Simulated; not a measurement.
# Fe2B (I4/mcm): from the first guess to the electronic structure, part 2 of 3

Aim: bring Fe2B (I4/mcm) to zero pressure, then compute its bands, density of states and charges.

DFT LDA, scalar-relativistic, plane waves, PAW. The steps go on from the part before.

### 3 Relaxing cell and atoms once more, on the mesh of the new cell

The COD entry's cell or inner coordinates are ideal or old and differ from later refinements, so a difference from it is no clean test against experiment.

input.yaml reads:

```yaml
crystal:
  lattice:
    - [-2.4633450106, 2.4633450106, 2.0408184104]
    - [2.4633450106, -2.4633450106, 2.0408184104]
    - [2.4633450106, 2.4633450106, -2.0408184104]
  atoms:
    - { symbol: Fe, position: [0.1637309532, 0.6637309532, 0.8274619064], spin: 1.44 }
    - { symbol: Fe, position: [0.3362690468, 0.1637309532, 0.5], spin: 1.44 }
    - { symbol: Fe, position: [0.8362690468, 0.3362690468, 0.1725380936], spin: 1.44 }
    - { symbol: Fe, position: [0.6637309532, 0.8362690468, 0.5], spin: 1.44 }
    - { symbol: B, position: [0.75, 0.75, 0.0] }
    - { symbol: B, position: [0.25, 0.25, 0.0] }
basis:
  ecutwfc: 420
  ecutrho_ratio: 4
kpoints:
  mp_grid: { grid: [12, 12, 12] }
hamiltonian:
  xc: lda
scf:
  occupations: { method: gaussian, width: 0.05 }
output:
  forces: true
  stress: true
  eigenvalues: true
  populations: true
magnetization:
  spin_polarized: true
relax:
  f_tol: 0.01
  max_steps: 30
  cell: { stress_tol: 0.04 }
```

Run with:

```bash
> dft run input.yaml --threads 2 --pin off --max-ram 5120MiB --backend cpu --events-out ev --progress --plain --runs-dir out
```

Log:

```text
Warning: RAYON_NUM_THREADS=2 ignored (pool sized by the plan → 2); use --threads N
Engine: dft, x86_64-unknown-linux-gnu
Pseudopotentials: kind: paw
Pseudopotential: Fe, paw, valence charge 16, recommended cutoff 420 eV (normal), Fe.paw
Pseudopotential: B, paw, valence charge 3, recommended cutoff 420 eV (normal), B.paw
Functional definition: SPW92
  exchange = slater_x
  correlation = pw_c
Crystal: 6 atoms, lattice volume = 49.535 Å³
Basis set: ecut = 420 eV, 979 PW (Γ)
Bands: 46, of which v1, the nominal top of the filled ones, is band 35 counted from 1 (34 counted from 0)
Symmetry: 16 space group operations
Space group: I4/mcm (ITA 140), of the structure as read, at distance tolerance 3.7e-5 Å
Magnetic group: BNS 140.541 (UNI 1201), of the structure as read, at distance tolerance 3.7e-5 Å
k-points: 163 of 1728
Non-local potential: Fe, projectors of the file, l = 0: 3, l = 1: 2, l = 2: 3, l = 3: 1
Non-local potential: B, projectors of the file, l = 0: 2, l = 1: 2, l = 2: 1
PAW form: soft (Blöchl's): semilocal exchange-correlation on the pseudo side does not see the compensation charge
PAW frozen core: Fe, regenerated for the run's functional, and the local potential with it (the file was generated under x = pbe(κ = 0.804, μ = 0.2195149727645171), c = pbe(β = 0.06672455060314922))
PAW frozen core: B, regenerated for the run's functional, and the local potential with it (the file was generated under x = pbe(κ = 0.804, μ = 0.2195149727645171), c = pbe(β = 0.06672455060314922))
PAW one-centre angular grid: Fe, 590 points (default); XC on 64 Gauss nodes
PAW one-centre angular grid: B, 110 points (default); XC on 64 Gauss nodes
Initial density: superposition of atomic densities (chi_scale 0.1, normalization cell)
Starting moments: Σ|m| = 5.76 μB on 4 of 6 sites
Initial wavefunctions: pseudopotential atomic-orbital guess
Functional: x = slater, c = lda
SCF iter   1: F=—  HF=-17984.293566 eV  |F-HF|=—  |Δ(HF+E_count)|=         —  Δρ=1.09e-1 (↑1.09e-1 ↓1.07e-1)  dr2=1.87e1  dr2_m=8.68e-2  M=4.836 μB ∫|m|=5.092 μB  β_m=0.30  ethr=3.10e-3  ⟨swp⟩=5.9  Hψ=50363  notcnv=0  defer=14
Mixer restart at iter 1: flushing history
preconditioner: auto → Kerker (q_TF=auto, 2.890 Å⁻¹)  [metal: Δε(μ)=0.003 eV  Ē_g=7.720 eV  σ=0.050 eV  W_gap=0.03  n_scr=16 (ndim 8)  ℏωp=32.5 eV  f_vac=0.000  D(μ)=5.38/eV (n_scr^D=70)]
spin=Collinear: Kerker preconditioning applied to the charge; magnetization (m = ρ↑ − ρ↓) channel mixes plain (no charge-response kernel on spin).
SCF iter   2: F=—  HF=-17978.131942 eV  |F-HF|=—  |Δ(HF+E_count)|=    6.16e0  Δρ=4.40e-2 (↑2.50e-2 ↓4.40e-2)  dr2=2.28e0  dr2_m=7.86e-2  M=5.099 μB ∫|m|=5.385 μB  β_m=0.36  ethr=3.10e-3  ⟨swp⟩=3.1  Hψ=31138  notcnv=0  defer=1106
SCF iter   3: F=—  HF=-17979.303708 eV  |F-HF|=—  |Δ(HF+E_count)|=    1.17e0  Δρ=1.65e-2 (↑1.65e-2 ↓1.07e-2)  dr2=5.93e-2  dr2_m=5.90e-2  M=5.206 μB ∫|m|=5.531 μB  β_m=0.58  ethr=3.10e-3  ⟨swp⟩=2.0  Hψ=19636  notcnv=0  defer=1089
SCF iter   4: F=—  HF=-17981.463937 eV  |F-HF|=—  |Δ(HF+E_count)|=         —  Δρ=2.24e-2 (↑2.24e-2 ↓4.21e-3)  dr2=2.18e-1  dr2_m=6.06e-2  M=5.423 μB ∫|m|=5.816 μB  β_m=0.58  ethr=8.47e-5  ⟨swp⟩=3.0  Hψ=30718  notcnv=0  defer=1088
Mixer restart at iter 4: flushing history
SCF iter   5: F=—  HF=-17981.787634 eV  |F-HF|=—  |Δ(HF+E_count)|=   3.24e-1  Δρ=4.12e-3 (↑4.12e-3 ↓3.29e-3)  dr2=3.23e-2  dr2_m=7.44e-4  M=5.292 μB ∫|m|=5.698 μB  β_m=0.64  ethr=8.47e-5  ⟨swp⟩=3.0  Hψ=30032  notcnv=0  defer=1087
SCF iter   6: F=—  HF=-17981.843808 eV  |F-HF|=—  |Δ(HF+E_count)|=   5.62e-2  Δρ=6.99e-3 (↑6.99e-3 ↓2.79e-3)  dr2=4.93e-2  dr2_m=2.62e-3  M=5.335 μB ∫|m|=5.758 μB  β_m=0.73  ethr=4.62e-5  ⟨swp⟩=2.9  Hψ=26986  notcnv=0  defer=1101
SCF iter   7: F=—  HF=-17981.841464 eV  |F-HF|=—  |Δ(HF+E_count)|=   2.34e-3  Δρ=8.30e-3 (↑8.30e-3 ↓1.53e-3)  dr2=1.91e-2  dr2_m=8.78e-3  M=5.189 μB ∫|m|=5.616 μB  β_m=0.86  ethr=4.62e-5  ⟨swp⟩=2.5  Hψ=26461  notcnv=0  defer=1101
SCF iter   8: F=—  HF=-17981.845486 eV  |F-HF|=—  |Δ(HF+E_count)|=   4.02e-3  Δρ=2.09e-3 (↑2.09e-3 ↓7.25e-4)  dr2=5.95e-4  dr2_m=7.40e-4  M=5.233 μB ∫|m|=5.660 μB  β_m=0.92  ethr=2.73e-5  ⟨swp⟩=2.0  Hψ=22369  notcnv=0  defer=1101
SCF iter   9: F=—  HF=-17981.847978 eV  |F-HF|=—  |Δ(HF+E_count)|=   2.49e-3  Δρ=9.19e-4 (↑9.19e-4 ↓3.38e-4)  dr2=1.04e-4  dr2_m=1.65e-4  M=5.232 μB ∫|m|=5.656 μB  β_m=0.83  ethr=8.49e-7  ⟨swp⟩=2.2  Hψ=26445  notcnv=0  defer=1101
SCF iter  10: F=—  HF=-17981.848259 eV  |F-HF|=—  |Δ(HF+E_count)|=   2.81e-4  Δρ=5.36e-5 (↑5.36e-5 ↓1.92e-5)  dr2=5.26e-7  dr2_m=4.23e-7  M=5.237 μB ∫|m|=5.660 μB  β_m=0.81  ethr=1.48e-7  ⟨swp⟩=2.0  Hψ=24514  notcnv=0  defer=1101
SCF iter  11: F=—  HF=-17981.848265 eV  |F-HF|=—  |Δ(HF+E_count)|=   5.76e-6  Δρ=1.03e-5 (↑1.03e-5 ↓9.75e-6)  dr2=1.35e-7  dr2_m=2.23e-9  M=5.237 μB ∫|m|=5.660 μB  β_m=0.90  ethr=7.52e-10  ⟨swp⟩=2.7  Hψ=27907  notcnv=0  defer=1100
SCF iter  12: F=—  HF=-17981.848265 eV  |F-HF|=—  |Δ(HF+E_count)|=   2.26e-7  Δρ=5.73e-6 (↑4.26e-6 ↓5.73e-6)  dr2=2.21e-9  dr2_m=1.07e-8  M=5.237 μB ∫|m|=5.660 μB  β_m=0.95  ethr=1.93e-10  ⟨swp⟩=2.3  Hψ=23375  notcnv=0  defer=1100
SCF iter  13: F=-17981.848265 eV  HF=-17981.848265 eV  |F-HF|=1.24e-9  |Δ(HF+E_count)|=  6.58e-10  Δρ=1.15e-6 (↑6.22e-7 ↓1.15e-6)  dr2=1.43e-9  dr2_m=4.08e-11  M=5.237 μB ∫|m|=5.660 μB  ethr=3.15e-12  ⟨swp⟩=7.7  Hψ=55912  notcnv=0
SCF 1 converged in 13 iterations: F = -17981.848265 eV  dr2 = 1.43e-9
relax step   1: F+E_penalty+E_count = -17981.84826487 eV  Δ(F+E_penalty+E_count) = +0.000e0 eV  max|allowed force component| = 4.110e-5 eV/Å  Δτ_max = 0.0000 Å  P = +0.000 GPa  Ω = 49.535 Å³  (13 SCF iters, dr2 threshold 1.00e-7 eV, accepted)
Initial density: handed on by an earlier stage of this run
Starting moments: Σ|m| = 5.76 μB on 4 of 6 sites; this step starts from the density that it was given
Initial wavefunctions: pseudopotential atomic-orbital guess (no wavefunctions were taken with the density)
iter 1 solved again at ethr=3.50e-8 eV; its pass at ethr=3.10e-3 eV (dr2=2.45e-5 eV) is discarded
SCF iter   1: F=—  HF=-17981.848263 eV  |F-HF|=—  |Δ(HF+E_count)|=         —  Δρ=1.53e-6 (↑1.19e-6 ↓1.53e-6)  dr2=1.60e-10  dr2_m=7.94e-10  M=5.237 μB ∫|m|=5.660 μB  β_m=0.65  ethr=3.50e-8  ⟨swp⟩=3.6  Hψ=94937  notcnv=0
eigensolver tolerance schedule: the retry pair's looser diagonalisation over-reported the residual by 153067.70 of it (diagonalisation noise at an unbounded share of the residual, at the tolerance the schedule requests for it); recorded, not acted on — ethr = c·dr2/N_el stays at c = 1.0e-1
preconditioner: auto → Kerker (q_TF=auto, 2.126 Å⁻¹)  [metal: Δε(μ)=0.001 eV  Ē_g=7.323 eV  σ=0.050 eV  W_gap=0.02  n_scr=12 (ndim 8)  ℏωp=32.5 eV  f_vac=0.000  D(μ)=5.93/eV (n_scr^D=70)]
spin=Collinear: Kerker preconditioning applied to the charge; magnetization (m = ρ↑ − ρ↓) channel mixes plain (no charge-response kernel on spin).
SCF iter   2: F=—  HF=-17981.848265 eV  |F-HF|=—  |Δ(HF+E_count)|=   1.48e-6  Δρ=7.36e-7 (↑7.36e-7 ↓6.18e-7)  dr2=7.56e-11  dr2_m=1.87e-10  M=5.237 μB ∫|m|=5.660 μB  β_m=0.65  ethr=1.00e-12  ⟨swp⟩=3.7  Hψ=40584  notcnv=0
SCF iter   3: F=—  HF=-17981.848265 eV  |F-HF|=—  |Δ(HF+E_count)|=  8.00e-11  Δρ=2.92e-7 (↑2.92e-7 ↓2.83e-7)  dr2=1.18e-10  dr2_m=1.24e-13  M=5.237 μB ∫|m|=5.660 μB  β_m=0.60  ethr=1.00e-12  ⟨swp⟩=2.0  Hψ=18659  notcnv=0
SCF iter   4: F=—  HF=-17981.848265 eV  |F-HF|=—  |Δ(HF+E_count)|=  3.64e-12  Δρ=2.91e-7 (↑2.91e-7 ↓2.01e-7)  dr2=2.95e-12  dr2_m=2.62e-11  M=5.237 μB ∫|m|=5.660 μB  β_m=0.59  ethr=1.00e-12  ⟨swp⟩=2.3  Hψ=18699  notcnv=0
SCF iter   5: F=-17981.848265 eV  HF=-17981.848265 eV  |F-HF|=3.64e-12  |Δ(HF+E_count)|=    0.00e0  Δρ=4.03e-8 (↑4.03e-8 ↓3.90e-8)  dr2=3.81e-13  dr2_m=5.60e-13  M=5.237 μB ∫|m|=5.660 μB  ethr=1.00e-12  ⟨swp⟩=2.9  Hψ=46095  notcnv=0
SCF 2 converged in 5 iterations: F = -17981.848265 eV  dr2 = 3.81e-13
relax step   2: F+E_penalty+E_count = -17981.84826487 eV  Δ(F+E_penalty+E_count) = -1.048e-9 eV  max|allowed force component| = 4.464e-5 eV/Å  Δτ_max = 0.0000 Å  P = +0.001 GPa  Ω = 49.535 Å³  stress off target by 2.41e-3 GPa  SCF on the basis re-selected at this cell (its energy is not comparable with the rows above)  (5 SCF iters)
basis re-selected at this cell: Δ(F+E_penalty+E_count) = -1.048e-9 eV, ΔP = +0.000 GPa vs the last step (what re-selecting the basis moved, of the pressure what is left beyond the Pulay correction that the steps carried, after the strain that the cell walked since its last selection, with what the two solves' SCF thresholds leave and, on support functions, any second-order correction that the steps lacked; it is no measure of the basis error at this ecutwfc). This SCF's stress stands 2.41e-3 GPa from its target on what of the cell is left free (relax.cell.stress_tol is 4.00e-2 GPa) and its largest allowed force component is 4.46e-5 eV/Å (relax.f_tol is 1.00e-2 eV/Å): within both
SCF converged after 5 iterations
Magnetization: 5.2371 μB (37.6186 up, 32.3814 down)
Absolute magnetization: 5.6607 μB (∫|ρ↑−ρ↓|, with the PAW one-centre terms)
Spin contamination: 0.0499 ħ² per cell (⟨S²⟩ above its minimum at these occupations)
Per-site moments (μB) at R_I (Å): [(1.3097887424245096, 0.8688541381545347), (1.30978874242451, 0.8688541381545345), (1.30978874242451, 0.8688541381545345), (1.3097887424245112, 0.8688541381545347), (-0.06220067826552148, 0.8418375942900002), (-0.062200678265521205, 0.8418375942900002)]
Free energy (F): -17981.848265 eV
Harris-Foulkes:  -17981.848265 eV  (|F-HF|=3.64e-12)
Internal energy: -17981.840850 eV  (E = F + TS)
E sigma→0 (E₀):  -17981.844557 eV
Entropy (-TS):   -0.007415 eV (-1.236 meV/atom)
Fermi energy:    20.339701 eV
--- Per-component energies (eV) ---
  E_band       = -670.124927
  E_kinetic    = 1528.097670
  E_local      = -8307.682402  (includes V_loc(G=0)·N_el)
  E_nonlocal   = 897.211149
  E_hartree    = 3547.810821
  E_xc         = -543.895425
  E_vxc        = -697.472074  (∫ρ·V_xc dr)
  E_paw        = -5358.735359  (= ΣΔE_a)
  E_vpaw       = -1185.903782  (= ΣTr[D̂ρ^β])
  E_aug_tail   = 0.002855  (compensation charges beyond the density's cutoff)
  E_ewald      = -9746.347969
  E_core_change = 1.697811  (= ΣΔE_core)
  E_smearing   = -0.007415  (= −TS)
  E_closure    = 0.000000  (closes the sum)
  Σ components = -17981.848265   (vs F -17981.848265, Δ=0.00e0)
--- Forces (eV/Å), atoms counted from 1 ---
  atom   1  Fe    -0.00004464    -0.00004464     0.00000000
  atom   2  Fe    -0.00004464     0.00004464    -0.00000000
  atom   3  Fe     0.00004464     0.00004464     0.00000000
  atom   4  Fe     0.00004464    -0.00004464     0.00000000
  atom   5  B     -0.00000000     0.00000000     0.00000000
  atom   6  B     -0.00000000    -0.00000000    -0.00000000
  max |Σ_I F_I| component: 5.55e-17 eV/Å
--- Stress (GPa, compression-positive) ---
       -0.000360      -0.000000      -0.000000
       -0.000000      -0.000360       0.000000
       -0.000000       0.000000       0.002411
  P = ⅓ Tr σ = 0.0006 GPa (0.006 kbar)
--- Band table (eV; the first three rows and the last of 326) ---
  k-point 0 ↑: bands = ["-66.8651", "-66.7936", "-66.7304", "-66.7304", "-33.4221", "-33.3668", "-33.3668", "-33.3667", "-33.3667", "-33.3514", "-33.3004", "-33.2190", "-33.1749", "-33.0120", "-32.9916", "-32.9916", "7.6127", "13.4656", "14.9896", "15.0893", "15.4186", "15.4186", "16.0652", "16.2750", "16.2750", "16.5123", "16.5123", "16.9218", "18.0136", "18.3088", "18.4161", "18.7414", "18.7414", "19.2238", "19.7035", "19.7035", "20.2078", "21.3643", "22.4719", "22.4719", "24.0465", "24.0465", "25.2928", "25.7687", "26.2433", "29.9500"]
  k-point 1 ↑: bands = ["-66.8634", "-66.7937", "-66.7320", "-66.7304", "-33.4222", "-33.3785", "-33.3722", "-33.3669", "-33.3668", "-33.3329", "-33.2965", "-33.2221", "-33.1682", "-33.0133", "-32.9986", "-32.9919", "7.6884", "13.4989", "14.7667", "14.7906", "15.6120", "15.6654", "16.0877", "16.2129", "16.2630", "16.4703", "16.5375", "16.8997", "18.0419", "18.3118", "18.4247", "18.6502", "18.7070", "19.2992", "19.6963", "19.7594", "20.2163", "21.3024", "22.1495", "22.5151", "23.9232", "24.0139", "25.3982", "25.9029", "26.6270", "29.4539"]
  k-point 2 ↑: bands = ["-66.8584", "-66.7938", "-66.7368", "-66.7304", "-33.4206", "-33.3878", "-33.3854", "-33.3668", "-33.3660", "-33.3071", "-33.2874", "-33.2306", "-33.1510", "-33.0179", "-33.0172", "-32.9929", "7.9091", "13.5957", "14.2583", "14.4927", "15.7153", "15.8837", "16.1523", "16.2293", "16.3160", "16.3448", "16.6083", "16.8179", "18.1111", "18.3521", "18.4469", "18.4798", "18.6098", "19.4327", "19.6776", "19.8854", "20.2400", "21.1888", "21.5217", "22.5762", "23.6063", "23.9414", "25.5284", "26.2653", "27.5071", "29.2225"]
  k-point 162 ↓: bands = ["-65.2459", "-65.2459", "-65.2310", "-65.2308", "-32.0890", "-31.9402", "-31.9086", "-31.8426", "-31.7804", "-31.7804", "-31.7118", "-31.6559", "-31.6089", "-31.6089", "-31.5758", "-31.5758", "10.5753", "12.8401", "13.5739", "13.5739", "15.8891", "16.4051", "16.4051", "16.8968", "17.4693", "18.0739", "18.5053", "18.5954", "18.7244", "18.7244", "19.4563", "19.7280", "20.1511", "20.1511", "20.9189", "21.4383", "21.4383", "21.5414", "21.7912", "21.7912", "22.0003", "23.5387", "27.9498", "27.9498", "30.3907", "31.9625"]
--- Relaxed structure (1 steps of the walk, 1 accepted, 1 SCFs on fresh bases) ---
  F+E_penalty+E_count = -17981.84826487 eV   max|allowed force component| = 4.464e-5 eV/Å   (the final SCF, on the basis selected at the relaxed cell)
  cell:  # Å, volume = 49.5353 Å³
    - [-2.4633450106, 2.4633450106, 2.0408184104]
    - [2.4633450106, -2.4633450106, 2.0408184104]
    - [2.4633450106, 2.4633450106, -2.0408184104]
  atoms:
    - { symbol: Fe, position: [0.16373095319999997, 0.6637309531999999, 0.8274619063999997] }
    - { symbol: Fe, position: [0.3362690468, 0.16373095319999997, 0.5] }
    - { symbol: Fe, position: [0.8362690468000001, 0.33626904680000014, 0.17253809360000003] }
    - { symbol: Fe, position: [0.6637309532000001, 0.8362690468000001, 0.5] }
    - { symbol: B, position: [0.7500000000000001, 0.7500000000000001, 0.0] }
    - { symbol: B, position: [0.25000000000000006, 0.25000000000000006, 0.0] }
--- Löwdin populations: 6 sites ---
  site symbol       q [e]    m [muB]
     0     Fe     15.5413     1.3781
     1     Fe     15.5413     1.3781
     2     Fe     15.5413     1.3781
     3     Fe     15.5413     1.3781
     4      B      3.6524    -0.1141
     5      B      3.6524    -0.1141
  spilling = 0.007574 (of n_electrons = 70.000000)
```

It took 2.3 min on 2 threads of Intel Xeon at 2.50GHz (Skylake/Cascade Lake), shared host; peak memory 0.81 GiB.

Relaxation path:

```
step  energy from step 1 (meV/atom)  largest force component (eV/Å)  pressure (GPa)  volume (Å³/atom)
   1                            0.0                           0.000            0.00             8.256
   2                            0.0                           0.000            0.00             8.256
```

Step 1 is the start. Step 2 repeats the geometry before it on a plane-wave basis chosen anew for the final cell, which leaves the energy as it was. The run keeps the 16 symmetry operations that it found, so it can't reach a distortion that breaks them.

Result: volume 8.256 Å³/atom, pressure 0.00 GPa, no gap, moments in the atoms' spheres Fe 1.31; B -0.06 μB.

### 4 The cell, before and after

The cell before and after:

| cell as typed | before | after | change |
| --- | --- | --- | --- |
| a (Å) | 4.183 | 4.037 | -3.5 % |
| b (Å) | 4.183 | 4.037 | -3.5 % |
| c (Å) | 4.183 | 4.037 | -3.5 % |
| α (°) | 104.89 | 104.80 | -0.08° |
| β (°) | 104.89 | 104.80 | -0.08° |
| γ (°) | 119.09 | 119.27 | +0.18° |
| volume (Å³/atom) | 9.187 | 8.256 | -10.1 % |
| shortest distance (Å) | 2.120 | 2.041 | -3.7 % |
| space group | I4/mcm | I4/mcm | same |

[end of part 2 of 3]
